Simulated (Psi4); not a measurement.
# CN (SMILES [C]#N) at UMP3/cc-pVTZ

Aim: the vertical doublet–quartet gap of CN at UMP3/cc-pVTZ, from 2 runs. Input form: a QCSchema input.

Program for the calculation: Psi4 1.11.

2 further runs of the same task are left out: 2 that didn't finish.

**What is known from experiment.**

**Q: What is the bond length?**
A: Reference works give 1.1718 Å for the gas-phase molecule in its ²Σ ground state [1, 2]. This is the equilibrium separation, derived from molecular spectroscopy [1].

**Q: Where does the C–N stretch lie?**
A: The compiled harmonic wavenumber of gaseous ¹²C¹⁴N is 2068.705 cm⁻¹ [1], the value to set beside a harmonic calculation. Anharmonicity lowers the observed fundamental by roughly 26 cm⁻¹. A gas-phase fundamental of 2046.16 cm⁻¹, quoted from earlier work [4], lies only 22.5 cm⁻¹ below the harmonic value and so appears about 4 cm⁻¹ too high. In solid argon, infrared spectra place the band at 2044.4 cm⁻¹ [3, 4], and that of ¹³CN at 2002.2 cm⁻¹ [4]. These are fundamentals of the trapped radical, which the matrix may shift slightly from the gas.

**Q: What is known of electronic excitation, ionisation and electron attachment?**
A: Laser-induced fluorescence in acetonitrile or methane/nitrogen plasmas excites the B ²Σ⁺ ← X ²Σ⁺ transition at 387 nm [7]; this is a pump wavelength, not a measured absorption maximum. The compiled first ionisation energy is 14 eV [11], a rounded value. For the electron affinity, reference works give 3.82 eV [5] and 3.862 eV [6]; the second agrees with the accepted value, while the first is older and slightly low.

**Q: How strong is the bond, and what is the enthalpy of formation?**
A: The compiled dissociation energy D₀ is 755.6 kJ/mol [10], roughly 10 kJ/mol above the value now accepted. Compiled enthalpies of formation of the gas are 423 ± 4 kJ/mol [8] and, at 0 K, 456 ± 12 kJ/mol [9]. Both are old values, lying on either side of the roughly 440 kJ/mol now accepted, and the difference between them is far too large to come from temperature. None of these three energies is suited to a fine test.

Sources

[1] a printed reference work, on spectroscopic constants of diatomic molecules
[2] a printed reference work, on bond properties of heteronuclear diatomic molecules
[3] "Cyanides, Isocyanides, and Hydrides of Zn, Cd and Hg from Metal Atom and HCN Reactions: Matrix Infrared Spectra and Electronic Structure Calculations" (2021, doi:10.1002/cphc.202100011)
[4] "(Noble Gas) n ‐NC+ Molecular Ions in Noble Gas Matrices: Matrix Infrared Spectra and Electronic Structure Calculations" (2021, doi:10.1002/chem.202103142)
[5] a printed reference work, on molecular dipole moments, polarizabilities and electron affinities
[6] a printed reference work, on electron affinities and ionization of atoms and molecules
[7] a printed reference work, on laser-induced fluorescence detection of plasma species
[8] a printed reference work, on thermochemical and electrochemical data tables
[9] a printed reference work, on standard thermodynamic properties of substances
[10] a printed reference work, on spatial-energy parameters and molecular dissociation energies
[11] a printed reference work, on molecular orbital description of homonuclear diatomic molecules

This is context; the session makes no direct comparison.

## 1. The system as given

CN has 2 atoms, charge 0, and is taken as a doublet. SMILES: `[C]#N`. The shape is that of a PBE0-D4/def2-TZVP optimisation.

Bond lengths: C1–N2 1.160 Å.

## 2. The energy at UMP3/cc-pVTZ

File input.json:

```json
{
 "schema_name": "qcschema_input",
 "schema_version": 1,
 "molecule": {
  "schema_name": "qcschema_molecule",
  "schema_version": 2,
  "symbols": ["C", "N"],
  "geometry": [0.93654827, -0.30311207, 0.48225811, -0.93654827, 0.30311207, -0.48225811],
  "molecular_charge": 0,
  "molecular_multiplicity": 2,
  "fix_symmetry": "c1",
  "fix_com": true,
  "fix_orientation": true
 },
 "driver": "energy",
 "model": {
  "method": "mp3",
  "basis": "cc-pVTZ"
 },
 "keywords": {
  "reference": "uhf",
  "puream": true,
  "e_convergence": 1e-09,
  "d_convergence": 1e-08,
  "scf_type": "pk",
  "num_frozen_docc": 2,
  "maxiter": 100,
  "mp_type": "conv"
 }
}
```

Launch:

```sh
$ psi4 --qcschema input.json -n 1 --memory 1600MB
```

stdout:

```text
[...]
  Running in c1 symmetry.
[...]
  Nuclear repulsion =   19.157741520241903
[...]
  Multiplicity = 2
[...]
  Nalpha       = 7
  Nbeta        = 6
[...]
    Number of basis functions: 60
[...]
   @UHF iter   1:   -92.14548020433021   -8.92561e-01   6.55046e-03 ADIIS/DIIS
[...]
   @UHF iter  17:   -92.23527920992498   -8.52651e-13   2.55164e-09 DIIS
[...]
   @S^2 Observed:                1.111375102E+00
[...]
    Orbital Energies [Eh]
    ---------------------
    Alpha Occupied:
       1A    -15.602140     2A    -11.354373     3A     -1.249371
       4A     -0.739079     5A     -0.568403     6A     -0.521540
       7A     -0.521540
    Alpha Virtual:
       8A      0.170340     9A      0.170340    10A      0.271576
      11A      0.377932    12A      0.408308    13A      0.408308
      14A      0.615928    15A      0.730400    16A      0.730400
      17A      0.778271    18A      0.778271    19A      0.818733
      20A      1.028513    21A      1.028513    22A      1.098959
      23A      1.425537    24A      1.425537    25A      1.558006
[...]
  @UHF Final Energy:   -92.23527920992498
   => Energetics <=
    Nuclear Repulsion Energy =             19.1577415202419026
    One-Electron Energy =                -162.3524834065871687
    Two-Electron Energy =                  50.9594626764202872
    Total Energy =                        -92.2352792099249825
  UHF NO Occupations:
  HONO-2 :    5  A 1.9062434
  HONO-1 :    6  A 1.9062434
[...]
 Multipole Moments:
 ------------------------------------------------------------------------------------
     Multipole            Electronic (a.u.)      Nuclear  (a.u.)        Total (a.u.)
 ------------------------------------------------------------------------------------
 L = 1.  Multiply by 2.5417464519 to convert [e a0] to [Debye]
 Dipole X            :          1.6657429           -0.9365483            0.7291946
 Dipole Y            :         -0.5391145            0.3031121           -0.2360024
 Dipole Z            :          0.8577433           -0.4822581            0.3754852
 Magnitude           :                                                    0.8534700
[...]
	SCS-MP2 Total Energy (a.u.)        :   -92.50127830187877
	SOS-MP2 Total Energy (a.u.)        :   -92.49584418377003
[...]
	SOS-PI-MP2 Total Energy (a.u.)     :   -92.51588764329657
[...]
	MP2 Total Energy (a.u.)            :   -92.51214653809627
[...]
	SCS-MP3 Total Energy (a.u.)        :   -92.50291915885826
[...]
	MP3 Total Energy (a.u.)            :   -92.51870996601423
[...]
```

The result, in JSON:

```text
{
 "driver": "energy",
 "model": {
  "method": "mp3",
  "basis": "cc-pVTZ"
 },
 "success": true,
 "return_result": -92.51870996601423,
 "properties": {
  "calcinfo_nbasis": 60,
  "calcinfo_nmo": 60,
  "calcinfo_nalpha": 7,
  "calcinfo_nbeta": 6,
  "calcinfo_natom": 2,
  "nuclear_repulsion_energy": 19.157741520241903,
  "return_energy": -92.51870996601423,
  "scf_one_electron_energy": -162.35248340658717,
  "scf_two_electron_energy": 50.95946267642029,
  "scf_dipole_moment": [0.7291945926995114, -0.2360024459027077, 0.3754851910595496],
  "scf_total_energy": -92.23527920992498,
  "scf_iterations": 17,
  "mp2_same_spin_correlation_energy": -0.07643273290586942,
  "mp2_opposite_spin_correlation_energy": -0.2004345952654202,
  "mp2_singles_energy": 0.0,
  "mp2_doubles_energy": -0.2768673281712896,
  "mp2_correlation_energy": -0.2768673281712921,
  "mp2_total_energy": -92.51214653809627
 }
}
```

Wall time 3.3 s (1 thread of AMD EPYC 9R45 (Zen 5), shared host); peak memory 0.37 GiB.

## 3. The quartet

File job.json:

```json
{
  "schema_name": "qcschema_input",
  "schema_version": 1,
  "molecule": {
    "schema_name": "qcschema_molecule",
    "schema_version": 2,
    "symbols": ["C", "N"],
    "geometry": [0.93654827, -0.30311207, 0.48225811, -0.93654827, 0.30311207, -0.48225811],
    "molecular_charge": 0,
    "molecular_multiplicity": 4,
    "fix_symmetry": "c1"
  },
  "driver": "energy",
  "model": {
    "method": "mp3",
    "basis": "cc-pVTZ"
  },
  "keywords": {
    "reference": "uhf",
    "puream": true,
    "e_convergence": 1e-09,
    "d_convergence": 1e-08,
    "scf_type": "pk",
    "num_frozen_docc": 2,
    "maxiter": 100,
    "mp_type": "conv"
  }
}
```

Launch:

```sh
$ psi4 --qcschema job.json -n 1 --memory 1600MB
```

stdout:

```text
[...]
  Running in c1 symmetry.
[...]
  Nuclear repulsion =   19.157741520241903
[...]
  Multiplicity = 4
[...]
  Nalpha       = 8
  Nbeta        = 5
[...]
    Number of basis functions: 60
[...]
   @UHF iter   1:   -91.99251421516759   -7.39595e-01   4.11619e-03 DIIS/ADIIS
[...]
   @UHF iter  17:   -92.05628769064288   -5.57066e-12   7.62045e-09 DIIS
[...]
   @S^2 Observed:                3.836681016E+00
[...]
    Orbital Energies [Eh]
    ---------------------
    Alpha Occupied:
       1A    -15.615185     2A    -11.351677     3A     -1.337928
       4A     -0.778776     5A     -0.703233     6A     -0.603484
       7A     -0.544293     8A     -0.318680
    Alpha Virtual:
       9A      0.145482    10A      0.263897    11A      0.378120
      12A      0.382168    13A      0.409323    14A      0.601539
      15A      0.642171    16A      0.709416    17A      0.754562
      18A      0.755078    19A      0.793664    20A      0.967015
      21A      1.023118    22A      1.072472    23A      1.361722
      24A      1.363847    25A      1.533636    26A      1.730874
[...]
  @UHF Final Energy:   -92.05628769064288
   => Energetics <=
    Nuclear Repulsion Energy =             19.1577415202419026
    One-Electron Energy =                -162.0182893835102504
    Two-Electron Energy =                  50.8042601726254759
    Total Energy =                        -92.0562876906428755
  UHF NO Occupations:
  HONO-2 :    6  A 1.0000000
  HONO-1 :    7  A 1.0000000
[...]
 Multipole Moments:
 ------------------------------------------------------------------------------------
     Multipole            Electronic (a.u.)      Nuclear  (a.u.)        Total (a.u.)
 ------------------------------------------------------------------------------------
 L = 1.  Multiply by 2.5417464519 to convert [e a0] to [Debye]
 Dipole X            :         -0.0000000            0.0000000           -0.0000000
 Dipole Y            :          0.0000000           -0.0000000            0.0000000
 Dipole Z            :          0.6786310            0.0015550            0.6801861
 Magnitude           :                                                    0.6801861
[...]
	SCS-MP2 Total Energy (a.u.)        :   -92.27247054114703
	SOS-MP2 Total Energy (a.u.)        :   -92.26842189196903
[...]
	SOS-PI-MP2 Total Energy (a.u.)     :   -92.28473990745564
[...]
	MP2 Total Energy (a.u.)            :   -92.28056783950301
[...]
	SCS-MP3 Total Energy (a.u.)        :   -92.27727192889954
[...]
	MP3 Total Energy (a.u.)            :   -92.29977339051304
[...]
```

The result, in JSON:

```text
{
 "driver": "energy",
 "model": {
  "method": "mp3",
  "basis": "cc-pVTZ"
 },
 "success": true,
 "return_result": -92.29977339051304,
 "properties": {
  "calcinfo_nbasis": 60,
  "calcinfo_nmo": 60,
  "calcinfo_nalpha": 8,
  "calcinfo_nbeta": 5,
  "calcinfo_natom": 2,
  "nuclear_repulsion_energy": 19.157741520241903,
  "return_energy": -92.29977339051304,
  "scf_one_electron_energy": -162.01828938351025,
  "scf_two_electron_energy": 50.804260172625476,
  "scf_dipole_moment": [-2.2835914267949065e-15, 6.916104823708679e-15, 0.6801860666441553],
  "scf_total_energy": -92.05628769064288,
  "scf_iterations": 17,
  "mp2_same_spin_correlation_energy": -0.06109999399386637,
  "mp2_opposite_spin_correlation_energy": -0.16318015486626716,
  "mp2_singles_energy": 0.0,
  "mp2_doubles_energy": -0.22428014886013353,
  "mp2_correlation_energy": -0.2242801488601316,
  "mp2_total_energy": -92.28056783950301
 }
}
```

It took 2.9 s on 1 thread of AMD EPYC 9R45 (Zen 5), shared host; peak memory 0.38 GiB.

## 4. Results

Level: UMP3/cc-pVTZ, 2 core orbitals frozen.

```
                                                           quantity         value
                                              doublet: total energy  -92.51871 Eh
doublet: HOMO energy (Hartree–Fock orbitals) (highest over α and β)     -14.19 eV
 doublet: LUMO energy (Hartree–Fock orbitals) (lowest over α and β)      -0.64 eV
               doublet: correlation energy (2 core orbitals frozen)    -283.4 mEh
                         doublet: ⟨S²⟩ of the reference determinant         1.111
                                              quartet: total energy  -92.29977 Eh
quartet: HOMO energy (Hartree–Fock orbitals) (highest over α and β)      -8.67 eV
 quartet: LUMO energy (Hartree–Fock orbitals) (lowest over α and β)      -0.02 eV
               quartet: correlation energy (2 core orbitals frozen)    -243.5 mEh
                         quartet: ⟨S²⟩ of the reference determinant         3.837
                   vertical energy of the quartet above the doublet      5.958 eV
```

In words: At this shape the quartet lies 5.96 eV (575 kJ/mol) above the doublet. ⟨S²⟩ (doublet) is 1.11 where a pure doublet has 0.75: the reference is spin-contaminated.
